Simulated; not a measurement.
# Sn: response properties

The task, for Sn: find the equilibrium cell, relax to small forces and stress, get the zone-centre modes and get the elastic tensor.

Program: an electronic-structure code. Level of theory: DFT LDA, scalar-relativistic, plane waves, PAW. These are calculated values, not measurements.

**Experimental background.**

Gray tin (α-Sn): measured properties of the diamond-structure phase

In gray tin each atom is bound covalently to four tetrahedral neighbours in the diamond structure (Fd-3m), and reference works give a cubic lattice constant of 6.4892 Å at room temperature [4] and a density of 5.75 g/cm³ [7]. This open structure is the stable one only below the transition to metallic white tin at 286.2 K, so gray tin at room temperature is metastable.

The two phases lie close in energy. Forming gray tin from white tin at the transition has a compiled enthalpy of −2.25 kJ/mol [2]. That figure includes the thermal and zero-point energies of both phases, whose difference is not negligible beside so small a quantity, and it should not be equated with a static energy difference.

The lattice vibrations were measured on a bulk crystal at 90 K by inelastic neutron scattering, and the frequencies are quoted here from a compilation. The optical mode at Γ lies at 6.00 ± 0.06 THz [1]. At X the modes are TA 1.25 ± 0.06, LA/LO 4.67 ± 0.06 and TO 5.51 ± 0.08 THz; at L they are TA 1.00 ± 0.04, LA 4.15 ± 0.04, LO 4.89 ± 0.08 and TO 5.74 ± 0.12 THz [1]. The compiled molar heat capacity at constant pressure is 19.09 J/(mol K) at 100 K [1] and 25.656 J/(mol K) at the transition [2]. A compiled standard entropy of 44.8 J/(mol K) [8] is slightly above the usual value, near 44.

The bonding leaves no gap between filled and empty states: the compiled band gap at 300 K is 0.0 eV [6], as expected of a zero-gap semimetal. The light electron at Γ8 has a density-of-states mass of 0.0236 ± 0.0002 m₀ at 1.3 K [10]. Interband magnetoreflection gives hole masses of 0.195 m₀ at Γ8 and 0.058 m₀ at Γ7 [10]. Infrared reflectance at room temperature gives a high-frequency dielectric constant of 24 [9].

At higher energies, reflectance shows a valence-band splitting of 0.47 eV in the E1 peak [14]. The same compilation places the X4 to X1 transition at 3.5 eV at room temperature [14], but this is an old assignment of the E2 peak, and the number is safer as a peak position than as a level separation at X.

One value comes from a strained film. For 20 nm of α-Sn grown by molecular-beam epitaxy on InSb(100), under about 0.22 % in-plane compression, conversion electron Mössbauer spectroscopy at room temperature gives a ¹¹⁹Sn isomer shift of 2.13 ± 0.01 mm/s relative to SnO₂ [5]. The α-Sn peak dominates the spectra, with a small SnO₂ peak beside it [5].

Some values filed under gray tin belong to white tin and are no test of the diamond structure. Among them are the superconducting critical temperature of 3.722 ± 0.001 K [13], the resistivity of 11.4 × 10⁻⁶ Ω cm at 20 °C [11] and the sublimation enthalpy of 301.2 ± 1.7 kJ/mol at 298.15 K [3]. A linear expansion coefficient of 21.2 × 10⁻⁶ /K at room temperature [12] probably belongs there too, since gray tin expands far less.

Sources

[1] a printed reference work, on heat capacities and phonon frequencies of group IV semiconductors
[2] a printed reference work, on thermodynamic properties of polymorphic elements and minerals
[3] a printed reference work, on standard thermochemical values of elements and compounds
[4] a printed reference work, on crystal structure and properties of common semiconductors
[5] "Structural and electronic properties of the pure and stable elemental 3D topological Dirac semimetal $\alpha$-Sn" (2019, arXiv:1912.01470)
[6] a printed reference work, on band gaps and properties of common semiconductors
[7] a printed reference work, on properties of elemental and III-V semiconductors
[8] a printed reference work, on standard thermodynamic properties of inorganic and organic substances
[9] a printed reference work, on dielectric, optical and structural data of semiconductors
[10] a printed reference work, on effective masses and transport in group IV semiconductors
[11] a printed reference work, on electrical resistivities of metals, alloys and insulators
[12] a printed reference work, on dielectric and thermal expansion data for electronic materials
[13] a printed reference work, on critical temperatures and properties of superconducting elements
[14] a printed reference work, on interband reflectance and modulation spectroscopy of semiconductors

Compared below:

“Unusual Valence State in the Antiperovskites Sr3SnO and Sr3PbO Revealed by X-ray Photoelectron Spectroscopy”, 2019, arxiv:1909.12270 quotes, for a bulk crystal of Sn: lattice constant a 6.489 Å.

The runs below are set against these values where they give the same quantity.

**1. The starting structure**

Symmetry: Fd-3m, No. 227, cubic system. The conventional cell has a = 6.467 Å, b = 6.467 Å, c = 6.467 Å, α = 90.00°, β = 90.00°, γ = 90.00°. Sn (site symmetry -43m) is surrounded by 4 Sn at 2.80 Å.

As a file:

```xyz
2
Lattice="0.0000 3.2333 3.2333 3.2333 0.0000 3.2333 3.2333 3.2333 0.0000" Properties=species:S:1:pos:R:3 pbc="T T T"
Sn    0.0000    0.0000    0.0000
Sn    1.6167    1.6167    1.6167
```

Source of the structure: the Crystallography Open Database.

**2. Quick check of gap, pressure and forces**

Contents of input.yaml:

```yaml
crystal:
  lattice:
    - [0.0, 3.2333428, 3.2333428]
    - [3.2333428, 0.0, 3.2333428]
    - [3.2333428, 3.2333428, 0.0]
  atoms:
    - { symbol: Sn, position: [0.0, 0.0, 0.0] }
    - { symbol: Sn, position: [0.25, 0.25, 0.25] }
basis:
  ecutwfc: 420
kpoints:
  mp_grid: { grid: [6, 6, 6] }
hamiltonian:
  xc: lda
scf:
  occupations: { method: gaussian, width: 0.1 }
output:
  forces: true
  stress: true
  eigenvalues: true
```

Started as:

```sh
$ dft run input.yaml --threads 2 --pin off --max-ram 5120MiB --backend cpu --events-out ev --progress --plain --runs-dir out
```

What it wrote, cut to the lines that bear on the results:

```text
[...]
SCF converged after 6 iterations
Free energy (F): -11758.993681 eV
[...]
E sigma→0 (E₀):  -11758.993103 eV
Entropy (-TS):   -0.001157 eV (-0.579 meV/atom)
Fermi energy:    7.531517 eV
[...]
--- Forces (eV/Å), atoms counted from 1 ---
  atom   1  Sn     0.00000000    -0.00000000     0.00000000
  atom   2  Sn     0.00000000    -0.00000000     0.00000000
[...]
--- Stress (GPa, compression-positive) ---
        0.202069       0.000000      -0.000000
       -0.000000       0.202069       0.000000
       -0.000000       0.000000       0.202069
  P = ⅓ Tr σ = 0.2021 GPa (2.021 kbar)
--- Band table (eV; the first three rows and the last of 16) ---
  k-point 0: bands = ["-13.9849", "-13.9849", "-13.9849", "-13.9221", "-13.9221", "-13.6012", "-13.6012", "-13.6012", "-13.5904", "-13.5904", "-3.0991", "6.8596", "7.7269", "7.7269", "7.7269", "9.7894", "9.7894", "9.7894"]
[...]
```

It took 0.72 s on 2 threads of Intel Xeon at 2.70GHz, shared host; peak memory 0.32 GiB.

From the probe: pressure 0.2 GPa, largest force 0.00 eV/Å, gap on this mesh none (metal). The gap decides the next run's mesh: 12×12×12 points.

**3. Full relaxation**

input.yaml, as its differences from that of step 2:

```diff
@@ -11,3 +11,3 @@
 kpoints:
-  mp_grid: { grid: [6, 6, 6] }
+  mp_grid: { grid: [12, 12, 12] }
 hamiltonian:
@@ -20 +20,6 @@
   eigenvalues: true
+relax:
+  adjacent_minimum: "off"
+  f_tol: 0.005
+  max_steps: 80
+  cell: { stress_tol: 0.05 }
```

Started as:

```sh
$ dft run input.yaml --threads 2 --pin off --max-ram 5120MiB --backend cpu --events-out ev --progress --plain --runs-dir out
```

What it wrote:

```text
Warning: RAYON_NUM_THREADS=2 ignored (pool sized by the plan → 2); use --threads N
Engine: dft, x86_64-unknown-linux-gnu
Pseudopotentials: kind: paw
Pseudopotential: Sn, paw, valence charge 14, recommended cutoff 420 eV (normal), Sn.paw
Functional definition: SPW92
  exchange = slater_x
  correlation = pw_c
Crystal: 2 atoms, lattice volume = 67.606 Å³
Basis set: ecut = 420 eV, 1363 PW (Γ)
Bands: 18, of which v1, the nominal top of the filled ones, is band 14 counted from 1 (13 counted from 0)
Symmetry: 48 space group operations
Space group: Fd-3m (ITA 227), of the structure as read, at distance tolerance 4.1e-5 Å
k-points: 72 of 1728
Non-local potential: Sn, projectors of the file, l = 0: 2, l = 1: 2, l = 2: 2, l = 3: 2
PAW form: soft (Blöchl's): semilocal exchange-correlation on the pseudo side does not see the compensation charge
PAW frozen core: Sn, regenerated for the run's functional, and the local potential with it (the file was generated under x = pbe(κ = 0.804, μ = 0.2195149727645171), c = pbe(β = 0.06672455060314922))
PAW one-centre angular grid: Sn, 590 points (default); XC on 64 Gauss nodes
Initial density: superposition of atomic densities (neutral atoms: chi_scale 0, normalization atom), corrected by the library's trained network
Initial wavefunctions: pseudopotential atomic-orbital guess
Functional: x = slater, c = lda
SCF iter   1: F=—  HF=-11759.034050 eV  |F-HF|=—  |Δ(HF+E_count)|=         —  Δρ=6.18e-3  dr2=1.12e-2  ethr=1.77e-3  ⟨swp⟩=5.8  Hψ=6957  notcnv=0
preconditioner: auto → none  [insulator: Δε(μ)=0.130 eV  Ē_g=20.021 eV  σ=0.100 eV  W_gap=0.60  n_scr=14 (ndim 8)  ℏωp=23.9 eV  f_vac=0.091  D(μ)=0.24/eV (n_scr^D=0)  ε∞_Penn≈2.4]
SCF iter   2: F=—  HF=-11759.029552 eV  |F-HF|=—  |Δ(HF+E_count)|=   4.50e-3  Δρ=1.94e-3  dr2=1.03e-3  ethr=4.00e-5  ⟨swp⟩=2.1  Hψ=2818  notcnv=0
SCF iter   3: F=—  HF=-11759.029581 eV  |F-HF|=—  |Δ(HF+E_count)|=   2.91e-5  Δρ=5.62e-4  dr2=9.26e-5  ethr=3.68e-6  ⟨swp⟩=1.0  Hψ=1298  notcnv=0
SCF iter   4: F=—  HF=-11759.029596 eV  |F-HF|=—  |Δ(HF+E_count)|=   1.44e-5  Δρ=1.70e-5  dr2=2.21e-7  ethr=3.31e-7  ⟨swp⟩=1.1  Hψ=1308  notcnv=0
iter 5 did not close the SCF: its close was put off for the readings that it lacked (scf_convergence_deferred on its scf_iter line)
SCF iter   5: F=-11759.029596 eV  HF=-11759.029596 eV  |F-HF|=8.33e-10  |Δ(HF+E_count)|=   1.32e-8  Δρ=2.20e-6  dr2=3.98e-9  ethr=7.88e-10  ⟨swp⟩=3.6  Hψ=2502  notcnv=0
SCF iter   6: F=-11759.029596 eV  HF=-11759.029596 eV  |F-HF|=1.64e-10  |Δ(HF+E_count)|=  2.18e-10  Δρ=3.78e-7  dr2=1.54e-10  ethr=1.42e-11  ⟨swp⟩=2.9  Hψ=5328  notcnv=0
SCF 1 converged in 6 iterations: F = -11759.029596 eV  dr2 = 1.54e-10
relax step   1: F+E_penalty+E_count = -11759.02959575 eV  Δ(F+E_penalty+E_count) = +0.000e0 eV  max|allowed force component| = 6.939e-18 eV/Å  Δτ_max = 0.0000 Å  P = +0.151 GPa  Ω = 67.606 Å³  (6 SCF iters, dr2 threshold 1.00e-7 eV, accepted)
Crystal: 2 atoms, lattice volume = 67.969 Å³
Initial density: handed on by an earlier stage of this run
Initial wavefunctions: those handed on with the density
iter 1 solved again at ethr=2.11e-7 eV; its pass at ethr=3.10e-3 eV (dr2=5.90e-5 eV) is discarded
SCF iter   1: F=—  HF=-11759.029615 eV  |F-HF|=—  |Δ(HF+E_count)|=         —  Δρ=1.82e-4  dr2=2.60e-5  ethr=2.11e-7  ⟨swp⟩=3.0  Hψ=7858  notcnv=0
preconditioner: auto → none  [insulator: Δε(μ)=0.116 eV  Ē_g=20.075 eV  σ=0.100 eV  W_gap=0.56  n_scr=14 (ndim 8)  ℏωp=23.8 eV  f_vac=0.084  D(μ)=0.25/eV (n_scr^D=0)  ε∞_Penn≈2.4]
SCF iter   2: F=—  HF=-11759.029611 eV  |F-HF|=—  |Δ(HF+E_count)|=   4.34e-6  Δρ=8.41e-5  dr2=4.53e-6  ethr=9.29e-8  ⟨swp⟩=1.0  Hψ=1296  notcnv=0
SCF iter   3: F=-11759.029610 eV  HF=-11759.029610 eV  |F-HF|=3.20e-9  |Δ(HF+E_count)|=   2.79e-7  Δρ=7.74e-6  dr2=2.42e-8  ethr=2.04e-10  ⟨swp⟩=5.3  Hψ=6585  notcnv=0
SCF 2 converged in 3 iterations: F = -11759.029610 eV  dr2 = 2.42e-8
relax step   2: F+E_penalty+E_count = -11759.02961035 eV  Δ(F+E_penalty+E_count) = -1.460e-5 eV  max|allowed force component| = 1.305e-17 eV/Å  Δτ_max = 0.0000 Å  P = -0.089 GPa  Ω = 67.969 Å³  energy of the carried Pulay correction = -5.501e-5 eV  (3 SCF iters, dr2 threshold 5.71e-8 eV, accepted)
Crystal: 2 atoms, lattice volume = 67.834 Å³
iter 1 solved again at ethr=3.05e-8 eV; its pass at ethr=3.10e-3 eV (dr2=8.55e-6 eV) is discarded
SCF iter   1: F=—  HF=-11759.029669 eV  |F-HF|=—  |Δ(HF+E_count)|=         —  Δρ=6.31e-5  dr2=3.33e-6  ethr=3.05e-8  ⟨swp⟩=3.0  Hψ=7833  notcnv=0
preconditioner: auto → none  [insulator: Δε(μ)=0.121 eV  Ē_g=20.083 eV  σ=0.100 eV  W_gap=0.58  n_scr=14 (ndim 8)  ℏωp=23.9 eV  f_vac=0.083  D(μ)=0.25/eV (n_scr^D=0)  ε∞_Penn≈2.4]
SCF iter   2: F=—  HF=-11759.029668 eV  |F-HF|=—  |Δ(HF+E_count)|=   6.59e-7  Δρ=2.81e-5  dr2=5.42e-7  ethr=1.19e-8  ⟨swp⟩=1.0  Hψ=1297  notcnv=0
SCF iter   3: F=-11759.029668 eV  HF=-11759.029668 eV  |F-HF|=7.51e-10  |Δ(HF+E_count)|=   6.70e-8  Δρ=3.00e-6  dr2=2.99e-9  ethr=7.01e-11  ⟨swp⟩=4.9  Hψ=6464  notcnv=0
SCF 3 converged in 3 iterations: F = -11759.029668 eV  dr2 = 2.99e-9
relax step   3: F+E_penalty+E_count = -11759.02966811 eV  Δ(F+E_penalty+E_count) = -5.776e-5 eV  max|allowed force component| = 2.313e-17 eV/Å  Δτ_max = 0.0000 Å  P = -0.000 GPa  Ω = 67.834 Å³  energy of the carried Pulay correction = -3.465e-5 eV  (3 SCF iters, dr2 threshold 1.96e-8 eV, accepted)
Initial wavefunctions: pseudopotential atomic-orbital guess (no wavefunctions were taken with the density)
iter 1 solved again at ethr=1.81e-7 eV; its pass at ethr=3.10e-3 eV (dr2=5.08e-5 eV) is discarded
SCF iter   1: F=—  HF=-11759.029699 eV  |F-HF|=—  |Δ(HF+E_count)|=         —  Δρ=2.92e-6  dr2=2.99e-9  ethr=1.81e-7  ⟨swp⟩=2.9  Hψ=10001  notcnv=0
eigensolver tolerance schedule: the retry pair's looser diagonalisation over-reported the residual by 17000.89 of it (diagonalisation noise at 189.53 of the residual, at the tolerance the schedule requests for it); recorded, not acted on — ethr = c·dr2/N_el stays at c = 1.0e-1
preconditioner: auto → none  [insulator: Δε(μ)=0.121 eV  Ē_g=20.083 eV  σ=0.100 eV  W_gap=0.57  n_scr=14 (ndim 8)  ℏωp=23.9 eV  f_vac=0.083  D(μ)=0.25/eV (n_scr^D=0)  ε∞_Penn≈2.4]
SCF iter   2: F=—  HF=-11759.029699 eV  |F-HF|=—  |Δ(HF+E_count)|=   1.27e-7  Δρ=1.72e-6  dr2=8.00e-10  ethr=1.07e-11  ⟨swp⟩=3.6  Hψ=3262  notcnv=0
SCF iter   3: F=—  HF=-11759.029699 eV  |F-HF|=—  |Δ(HF+E_count)|=  5.42e-10  Δρ=4.63e-7  dr2=7.11e-11  ethr=2.86e-12  ⟨swp⟩=2.3  Hψ=2311  notcnv=0
SCF iter   4: F=-11759.029699 eV  HF=-11759.029699 eV  |F-HF|=3.64e-12  |Δ(HF+E_count)|=  5.09e-11  Δρ=6.67e-8  dr2=2.74e-12  ethr=1.00e-12  ⟨swp⟩=6.9  Hψ=6846  notcnv=0
SCF 4 converged in 4 iterations: F = -11759.029699 eV  dr2 = 2.74e-12
relax step   4: F+E_penalty+E_count = -11759.02969923 eV  Δ(F+E_penalty+E_count) = -3.112e-5 eV  max|allowed force component| = 3.701e-17 eV/Å  Δτ_max = 0.0000 Å  P = -0.001 GPa  Ω = 67.834 Å³  stress off target by 5.28e-4 GPa  SCF on the basis re-selected at this cell (its energy is not comparable with the rows above)  (4 SCF iters)
basis re-selected at this cell: Δ(F+E_penalty+E_count) = -3.112e-5 eV, ΔP = -0.000 GPa vs the last step (what re-selecting the basis moved, of the pressure what is left beyond the Pulay correction that the steps carried, after the strain that the cell walked since its last selection, with what the two solves' SCF thresholds leave and, on support functions, any second-order correction that the steps lacked; it is no measure of the basis error at this ecutwfc). This SCF's stress stands 5.28e-4 GPa from its target on what of the cell is left free (relax.cell.stress_tol is 5.00e-2 GPa) and its largest allowed force component is 3.70e-17 eV/Å (relax.f_tol is 5.00e-3 eV/Å): within both
SCF converged after 4 iterations
Free energy (F): -11759.029699 eV
Harris-Foulkes:  -11759.029699 eV  (|F-HF|=3.64e-12)
Internal energy: -11759.028471 eV  (E = F + TS)
E sigma→0 (E₀):  -11759.029085 eV
Entropy (-TS):   -0.001228 eV (-0.614 meV/atom)
Fermi energy:    7.566687 eV
--- Per-component energies (eV) ---
  E_band       = -253.747450
  E_kinetic    = 377.356949
  E_local      = -2303.070812  (includes V_loc(G=0)·N_el)
  E_nonlocal   = -55.317076
  E_hartree    = 1319.361981
  E_xc         = -757.280788
  E_vxc        = -196.472669  (∫ρ·V_xc dr)
  E_paw        = -7992.546378  (= ΣΔE_a)
  E_vpaw       = -714.967859  (= ΣTr[D̂ρ^β])
  E_aug_tail   = -0.000001  (compensation charges beyond the density's cutoff)
  E_ewald      = -2348.382142
  E_core_change = 0.849796  (= ΣΔE_core)
  E_smearing   = -0.001228  (= −TS)
  E_closure    = 0.000000  (closes the sum)
  Σ components = -11759.029699   (vs F -11759.029699, Δ=0.00e0)
--- Forces (eV/Å), atoms counted from 1 ---
  atom   1  Sn     0.00000000    -0.00000000    -0.00000000
  atom   2  Sn    -0.00000000     0.00000000     0.00000000
  max |Σ_I F_I| component: 2.78e-17 eV/Å
--- Stress (GPa, compression-positive) ---
       -0.000528       0.000000      -0.000000
       -0.000000      -0.000528      -0.000000
       -0.000000       0.000000      -0.000528
  P = ⅓ Tr σ = -0.0005 GPa (-0.005 kbar)
--- Band table (eV; the first three rows and the last of 72) ---
  k-point 0: bands = ["-14.0312", "-14.0312", "-14.0312", "-13.9686", "-13.9686", "-13.6507", "-13.6507", "-13.6507", "-13.6402", "-13.6402", "-3.1265", "6.7851", "7.6759", "7.6759", "7.6759", "9.7414", "9.7414", "9.7414"]
  k-point 1: bands = ["-14.0369", "-14.0369", "-14.0294", "-13.9608", "-13.9608", "-13.6642", "-13.6642", "-13.6529", "-13.6280", "-13.6280", "-3.0587", "5.9476", "7.5329", "7.5329", "8.0497", "9.9239", "9.9239", "10.0240"]
  k-point 2: bands = ["-14.0477", "-14.0477", "-14.0246", "-13.9443", "-13.9443", "-13.6811", "-13.6811", "-13.6592", "-13.6144", "-13.6144", "-2.8582", "4.7002", "7.2283", "7.2283", "8.0609", "10.3094", "10.3094", "10.8916"]
  k-point 71: bands = ["-14.1019", "-14.1019", "-13.8856", "-13.8856", "-13.8120", "-13.8120", "-13.7668", "-13.7668", "-13.5538", "-13.5538", "0.0417", "0.0417", "4.5140", "4.5140", "10.9691", "10.9691", "11.5908", "11.5908"]
--- Relaxed structure (3 steps of the walk, 3 accepted, 1 SCFs on fresh bases) ---
  F+E_penalty+E_count = -11759.02969923 eV   max|allowed force component| = 3.701e-17 eV/Å   (the final SCF, on the basis selected at the relaxed cell)
  cell:  # Å, volume = 67.8343 Å³
    - [1.2738430082238977e-34, 3.2369783896890745, 3.2369783896890745]
    - [3.2369783896890745, 2.292917414803016e-34, 3.2369783896890745]
    - [3.2369783896890745, 3.2369783896890745, -1.273843008223897e-34]
  atoms:
    - { symbol: Sn, position: [1.365023670205156e-35, -6.204653046387074e-36, -3.7227918278322435e-36] }
    - { symbol: Sn, position: [0.25000000000000006, 0.25000000000000006, 0.25000000000000006] }
```

Run time: 8.3 s. Hardware: 2 threads of Intel Xeon at 2.70GHz, shared host; peak memory 0.41 GiB.

Relaxation path:

| step | E - E(step 1) (eV/cell) | largest force component (eV/Å) | pressure (GPa) | volume (Å³) |
| --- | --- | --- | --- | --- |
| 1 | 0.0000 | 0.0000 | 0.15 | 67.61 |
| 2 | 0.0000 | 0.0000 | -0.09 | 67.97 |
| 3 | -0.0001 | 0.0000 | 0.00 | 67.83 |
| 4 | -0.0001 | 0.0000 | 0.00 | 67.83 |

Step 1 is the start. Step 4 repeats the geometry before it on a plane-wave basis chosen anew for that cell, so its energy need not be comparable with the rows above.

Lengths and angles in the start's conventional setting:

|  | before | after | change |
| --- | --- | --- | --- |
| a (Å) | 6.467 | 6.474 | +0.1 % |
| b (Å) | 6.467 | 6.474 | +0.1 % |
| c (Å) | 6.467 | 6.474 | +0.1 % |
| volume (Å³/atom) | 33.80 | 33.92 | +0.3 % |
| shortest distance (Å) | 2.800 | 2.803 | +0.1 % |
| space group (0.01 Å) | Fd-3m | Fd-3m | same |

The run keeps the 48 symmetry operations of the start, so it could not have lowered the symmetry.

(Part 1 of 3 ends here.)
